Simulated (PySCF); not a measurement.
**SF2 (sulfur difluoride): CCSD(T)/6-31G(d,p) (spherical functions)**

What is the vertical singlet–triplet gap of SF2 (sulfur difluoride) at CCSD(T)/6-31G** (spherical functions)? Input form: a Python script.

The calculation is run with PySCF 2.14.0.

**Experimental background.**

Sulfur difluoride (SF$_2$), free molecule

Sulfur difluoride is a bent triatomic molecule with a singlet ground state, $\tilde{X}\,^1A_1$ [5]. The data below refer to the gas, except for one set of vibrational frequencies measured in a matrix.

Microwave spectroscopy gives an S–F bond length of $1.5921$ Å and an F–S–F angle of $98.20^\circ$, as compiled in a reference work [2]. A second compilation lists $158.8$ pm and $98^\circ$ [1]. The two lengths differ by about $0.4$ pm, while the angles agree to the nearest degree.

The electric dipole moment is tabulated as $3.50 \times 10^{-30}$ C m [3] and as $1.05$ D [4], which are the same value to the precision quoted.

For the vibrational fundamentals of the ground state, a compilation of gas-phase spectroscopy gives $840$ cm$^{-1}$ for the symmetric stretch $\nu_1$, $357$ cm$^{-1}$ for the bend $\nu_2$ and $809$ cm$^{-1}$ for the antisymmetric stretch $\nu_3$ [7]. Later high-resolution work on the gas places $\nu_3$ a few wavenumbers higher. Compiled values for the matrix-isolated molecule are $825.4$, $357.5$ and $799.2$ cm$^{-1}$ in the same order [6]. The matrix values of the two stretches are thus lower by about $15$ and $10$ cm$^{-1}$, whereas the bend is almost unchanged. Anharmonicity puts the observed stretching fundamentals below the corresponding harmonic frequencies, by roughly $10$ cm$^{-1}$.

Three $5p$ Rydberg states have been observed by mass-selective (3+1) resonance-enhanced multiphoton ionization of $^{32}$SF$_2$, made by a pulsed discharge through SF$_6$ and argon in a molecular beam [5]. Their 0–0 band origins, given as three-photon energies above the vibrationless level of the ground state, are $71837$ cm$^{-1}$ for $\tilde{K}(5p_1)$, $72134$ cm$^{-1}$ for $\tilde{L}(5p_2)$ and $72336$ cm$^{-1}$ for $\tilde{M}(5p_3)$ [5]. These are energies between vibrational levels, and neither vertical excitation energies nor maxima of one-photon absorption. The symmetric S–F stretch, read from the band intervals of each progression, is $915$ cm$^{-1}$ in $\tilde{K}$, $912$ cm$^{-1}$ in $\tilde{L}$ and $926$ cm$^{-1}$ in $\tilde{M}$ [5]. These three frequencies describe the excited states and are to be compared with calculations on those states, not on the ground state.

Sources

[1] a printed reference work, on bonding and geometry of period 3 fluorides
[2] a printed reference work, on gas-phase molecular structures of inorganic molecules
[3] a printed reference work, on dipole and quadrupole moments of gas molecules
[4] a printed reference work, on electric dipole moments of small molecules
[5] "Observation of the 5p Rydberg states of sulfur difluoride radical by resonance-enhanced multiphoton ionization spectroscopy" (2008, arXiv:0808.1200)
[6] a printed reference work, on vibrational frequencies of triatomic metal halide molecules
[7] a printed reference work, on vibrational frequencies of triatomic metal halides

The runs below aren't set against these values.

### Step 1. The system as given

SF2: 3 atoms, total charge 0, spin state singlet. SMILES: `FSF`. The shape is that of a GFN2-xTB optimisation.

Bond lengths: F1–S2 1.632 Å, S2–F3 1.632 Å. Angles: F1–S2–F3 97.2°.

### Step 2. A single-point energy at CCSD(T)/6-31G(d,p) (spherical functions)

start.xyz

```xyz
3

F      0.454740     1.131520     0.375070
S     -0.626960     0.131720    -0.328340
F      0.172220    -1.263230    -0.046730
```

calc.py

```python
from pyscf import gto, scf, cc

molecule = gto.M(
    atom='start.xyz',
    basis='6-31g**',
    verbose=3,
    max_memory=1860,
)

mf = scf.RHF(molecule)
mf.conv_tol = 1e-10
mf.kernel()
if not mf.converged:
    mf = mf.newton().run(mf.mo_coeff, mf.mo_occ)

mycc = cc.CCSD(mf, frozen=7)
mycc.kernel()
e_t = mycc.ccsd_t()
e_final = mycc.e_tot + e_t
print('Final energy', e_final)
```

Started as:

```
$ OMP_NUM_THREADS=1 python calc.py
```

What it wrote:

```text
converged SCF energy = -596.30540849039
E(CCSD) = -596.7881456435869  E_corr = -0.4827371531970992
CCSD(T) correction = -0.0113620617679568
Final energy -596.7995077053548
```

Wall time 1.8 s (1 thread of Arm Neoverse V2, shared host); peak memory 0.13 GiB.

### Step 3. The triplet, same level

calc.py

```python
from pyscf import gto, cc

system = gto.M(
    atom='''
F    0.454740   1.131520   0.375070
S   -0.626960   0.131720  -0.328340
F    0.172220  -1.263230  -0.046730
''',
    spin=2,
    basis='6-31g**',
    max_memory=1860,
    verbose=3,
)

mf = system.UHF()
mf.conv_tol = 1e-10
mf.kernel()
if not mf.converged:
    mf = mf.newton().run(mf.mo_coeff, mf.mo_occ)

mycc = cc.CCSD(mf, frozen=7)
mycc.kernel()
e_t = mycc.ccsd_t()
e_tot = mycc.e_tot + e_t
print('Final energy', e_tot)
```

Started as:

```
$ OMP_NUM_THREADS=1 python calc.py
```

What it wrote:

```text
WARN: HOMO -0.0437675217133382 >= LUMO -0.233691584589041

converged SCF energy = -596.214240101061  <S^2> = 2.0295229  2S+1 = 3.0196178
E(UCCSD) = -596.6880671209211  E_corr = -0.4738270198605226
UCCSD(T) correction = -0.0119213177246945
Final energy -596.6999884386458
```

It took 7.5 s on 1 thread of Arm Neoverse V2, shared host; peak memory 0.21 GiB.

### Step 4. Results

At CCSD(T)/6-31G** (spherical functions), 7 core orbitals frozen:

```
                                                           quantity          value
                                              singlet: total energy  -596.79951 Eh
                      singlet: dipole moment (Hartree–Fock density)         1.92 D
                       singlet: HOMO energy (Hartree–Fock orbitals)      -10.95 eV
                       singlet: LUMO energy (Hartree–Fock orbitals)        2.40 eV
                     singlet: HOMO–LUMO gap (Hartree–Fock orbitals)       13.35 eV
               singlet: correlation energy (7 core orbitals frozen)     -494.1 mEh
                                            singlet: (T) correction     -11.36 mEh
                                             singlet: T1 diagnostic          0.015
                                              triplet: total energy  -596.69999 Eh
                      triplet: dipole moment (Hartree–Fock density)         1.68 D
triplet: HOMO energy (Hartree–Fock orbitals) (highest over α and β)       -8.36 eV
 triplet: LUMO energy (Hartree–Fock orbitals) (lowest over α and β)        0.05 eV
               triplet: correlation energy (7 core orbitals frozen)     -485.7 mEh
                                            triplet: (T) correction     -11.92 mEh
                         triplet: ⟨S²⟩ of the reference determinant          2.030
                                             triplet: T1 diagnostic          0.022
                   vertical energy of the triplet above the singlet       2.708 eV
```

**Reading.** At this shape the triplet lies 2.71 eV (62 kcal/mol) above the singlet. The triples (singlet) make up 2.3 % of the correlation energy. The triples (triplet) make up 2.5 % of the correlation energy.
